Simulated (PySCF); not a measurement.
# wB97X-V/STO-3G run of GeO (SMILES [O]=[Ge])

Aim: the vertical ionisation energy of GeO at wB97X-V/STO-3G, from 2 runs. The job is set up through a Python script.

The results are computed with PySCF 2.14.0.

13 further runs of the same task are left out: 6 that didn't finish, 7 set aside as unsound or not needed.

**What is known from experiment.**

Germanium monoxide is a closed-shell diatomic with ten valence electrons, isovalent with CO and SiO, and it has a short, strong and polar multiple bond.

The equilibrium Ge–O distance in the X ¹Σ⁺ ground state, compiled from spectroscopy, is 1.625 Å [2]. Two other reference works give 1.651 Å [3] and 1.650 Å [4] for the gaseous molecule. These are old values, too long by about 0.03 Å, and the shorter distance is the one to set beside a computed equilibrium geometry.

The harmonic wavenumber ωₑ of the ground state is 986.49 cm⁻¹, also a compiled spectroscopic value [2]. The observed stretching fundamental of ⁷⁴Ge¹⁶O in an inert gas matrix is 973 cm⁻¹ [5]. The two are different quantities: anharmonicity lowers the fundamental by roughly 9 cm⁻¹, and the matrix can shift it further. A harmonic calculation therefore belongs beside ωₑ.

For the strength of the bond, reference works give 669 kJ/mol [6] and, in an older compilation, a dissociation energy of 6.89 eV [7]; on a common scale they differ by about 4 kJ/mol. Both are somewhat higher than the later accepted value of roughly 660 kJ/mol. The polarity of the bond appears in a total dipole moment of 3.282 D for the gaseous molecule [1].

The compiled standard entropy of the gas, 219.91 J/(mol K) [8], is an old value, lower than later tables by about 4 J/(mol K).

Sources

[1] a printed reference work, on electric dipole moments of small molecules
[2] a printed reference work, on spectroscopic constants of ground-state diatomic molecules
[3] a printed reference work, on bond energies and lengths of gaseous monoxides
[4] a printed reference work, on bond properties of heteronuclear diatomic molecules
[5] a printed reference work, on vibrational frequencies of diatomic molecules and radicals
[6] a printed reference work, on melting points, boiling points and bond dissociation energies
[7] a printed reference work, on electron affinities and diatomic molecule dissociation energies
[8] a printed reference work, on germanium electrode potentials and thermodynamic data

This is context; the session makes no direct comparison.

**1. The molecule**

GeO has 2 atoms, charge 0, and is taken as a singlet. SMILES: `[O]=[Ge]`. Geometry: a GFN2-xTB relaxation, a rough one for these elements and not checked as a minimum.

Bond lengths: O1–Ge2 1.576 Å.

**2. The energy at wB97X-V/STO-3G**

run.py

```python
# GeO
from pyscf import gto, dft

mol = gto.Mole()
mol.atom = 'O 0.000000 0.000000 0.000000; Ge 0.000000 0.000000 1.576490'
mol.verbose = 3
mol.max_memory = 1860
mol.basis = 'sto-3g'
mol.spin = 0
mol.charge = 0
mol.build()

mf = dft.RKS(mol, xc='wb97x-v')
mf.grids.level = 5
mf.nlcgrids.level = 1
mf.conv_tol = 1e-10
mf.kernel()
if not mf.converged:
    mf = mf.newton().run(mf.mo_coeff, mf.mo_occ)

e_tot = mf.e_tot
print(f'total energy: {e_tot:.8f} hartree')
```

Command:

```sh
$ OMP_NUM_THREADS=1 python run.py
```

The program printed:

```text
converged SCF energy = -2127.04334957029
total energy: -2127.04334957 hartree
```

Wall time 7.8 s (1 thread of Intel Xeon Platinum 8488C (Sapphire Rapids), shared host); peak memory 0.19 GiB.

**3. The doublet cation**

mol.xyz

```xyz
2

O      0.000000     0.000000     0.000000
Ge     0.000000     0.000000     1.576490
```

run.py

```python
from pyscf import gto, dft

system = gto.M(
    atom='mol.xyz',
    basis='sto-3g',
    max_memory=1860,
    charge=1,
    spin=1,
    verbose=4,
)

myscf = dft.UKS(system, xc='wb97x-v')
myscf.nlcgrids.level = 1
myscf.conv_tol = 1e-10
myscf.grids.level = 5
myscf.kernel()
if not myscf.converged:
    myscf = myscf.newton().run(myscf.mo_coeff, myscf.mo_occ)

e_final = myscf.e_tot
print('E(%s) = %.9f' % ('WB97X-V', e_final))
```

Command:

```sh
$ OMP_NUM_THREADS=1 python run.py
```

The program printed:

```text
PySCF version 2.14.0

[INPUT] num. atoms = 2
[INPUT] num. electrons = 39
[INPUT] charge = 1
[INPUT] spin (= nelec alpha-beta = 2S) = 1
[INPUT] symmetry False subgroup None
[INPUT] Mole.unit = angstrom
[INPUT] Symbol           X                Y                Z      unit          X                Y                Z       unit  Magmom
[INPUT]  1 O      0.000000000000   0.000000000000   0.000000000000 AA    0.000000000000   0.000000000000   0.000000000000 Bohr   0.0
[INPUT]  2 Ge     0.000000000000   0.000000000000   1.576490000000 AA    0.000000000000   0.000000000000   2.979134338116 Bohr   0.0

nuclear repulsion = 85.9310024139195
number of shells = 11
number of NR pGTOs = 69
number of NR cGTOs = 23
basis = sto-3g
ecp = {}

******** <class 'pyscf.dft.uks.UKS'> ********
method = UKS
initial guess = minao
damping factor = 0
level_shift factor = 0
DIIS = <class 'pyscf.scf.diis.CDIIS'>
diis_start_cycle = 1
diis_space = 8
diis_damp = 0
SCF conv_tol = 1e-10
SCF conv_tol_grad = None
SCF max_cycles = 50
direct_scf = True
direct_scf_tol = 1e-13
number electrons alpha = 20  beta = 19
XC library pyscf.dft.libxc version 7.0.0
    S. Lehtola, C. Steigemann, M. J.T. Oliveira, and M. A.L. Marques.,  SoftwareX 7, 1–5 (2018)
XC functionals = wb97x-v
    N. Mardirossian and M. Head-Gordon.,  Phys. Chem. Chem. Phys. 16, 9904-9924 (2014)
radial grids:
    Treutler-Ahlrichs [JCP 102, 346 (1995); DOI:10.1063/1.469408] (M4) radial grids

becke partition: Becke, JCP 88, 2547 (1988); DOI:10.1063/1.454033
pruning grids: <function nwchem_prune>
grids dens level: 5
symmetrized grids: False
atomic radii adjust function: <function treutler_atomic_radii_adjust>
** Following is NLC and NLC Grids **
NLC functional = wb97x-v
radial grids:
    Treutler-Ahlrichs [JCP 102, 346 (1995); DOI:10.1063/1.469408] (M4) radial grids

becke partition: Becke, JCP 88, 2547 (1988); DOI:10.1063/1.454033
pruning grids: <function nwchem_prune>
grids dens level: 1
symmetrized grids: False
atomic radii adjust function: <function treutler_atomic_radii_adjust>
small_rho_cutoff = 0
Set gradient conv threshold to 1e-05
tot grids = 87720
tot grids = 12600
init E= -2124.56574730748
[... the frontier-level lines of each cycle are left out ...]


cycle= 1 E= -2126.64519827447  delta_E= -2.08  |g|= 0.337  |ddm|= 1.51
cycle= 2 E= -2126.33930889459  delta_E= 0.306  |g|= 0.882  |ddm|=  1.2
cycle= 3 E= -2126.74797860413  delta_E= -0.409  |g|= 0.0557  |ddm|= 0.74
cycle= 4 E= -2126.75087107471  delta_E= -0.00289  |g|= 0.0138  |ddm|= 0.0864
cycle= 5 E= -2126.75134748202  delta_E= -0.000476  |g|= 0.00474  |ddm|= 0.0506
cycle= 6 E= -2126.75143425928  delta_E= -8.68e-05  |g|= 0.00224  |ddm|= 0.0259
cycle= 7 E= -2126.75144773281  delta_E= -1.35e-05  |g|= 0.0011  |ddm|= 0.009
cycle= 8 E= -2126.75145571864  delta_E= -7.99e-06  |g|= 0.000646  |ddm|= 0.0102
cycle= 9 E= -2126.75145731013  delta_E= -1.59e-06  |g|= 0.000184  |ddm|= 0.00456
cycle= 10 E= -2126.75145744456  delta_E= -1.34e-07  |g|= 4.89e-05  |ddm|= 0.00153
cycle= 11 E= -2126.75145744991  delta_E= -5.35e-09  |g|= 1.84e-05  |ddm|= 0.000185
cycle= 12 E= -2126.75145745186  delta_E= -1.95e-09  |g|= 7.02e-06  |ddm|= 0.000143
cycle= 13 E= -2126.7514574521  delta_E= -2.41e-10  |g|= 2.86e-06  |ddm|= 4.8e-05
cycle= 14 E= -2126.75145745214  delta_E= -3.82e-11  |g|= 2.56e-07  |ddm|= 2.48e-05
Extra cycle  E= -2126.75145745214  delta_E=    0  |g|= 2.24e-07  |ddm|= 7.39e-07
converged SCF energy = -2126.75145745214  <S^2> = 0.75845059  2S+1 = 2.0084328
E(WB97X-V) = -2126.751457452
```

It took 11 s on 1 thread of Intel Xeon Platinum 8488C (Sapphire Rapids), shared host; peak memory 0.2 GiB.

**4. What came out**

At wB97X-V/STO-3G:

```
                                          quantity           value
                         singlet GeO: total energy  -2127.04335 Eh
                        singlet GeO: dipole moment          0.72 D
                          singlet GeO: HOMO energy        -6.35 eV
                          singlet GeO: LUMO energy         4.68 eV
                        singlet GeO: HOMO–LUMO gap        11.03 eV
                      doublet cation: total energy  -2126.75146 Eh
doublet cation: HOMO energy (highest over α and β)       -17.97 eV
 doublet cation: LUMO energy (lowest over α and β)        -9.26 eV
                              doublet cation: ⟨S²⟩           0.758
vertical ionisation energy (to the doublet cation)        7.943 eV
```

The vertical ionisation energy comes to 7.94 eV (766 kJ/mol). −ε(HOMO) before ionisation, 6.35 eV, is 1.60 eV below this ionisation energy. In a minimal basis such a difference can be off by several eV, whatever the method.
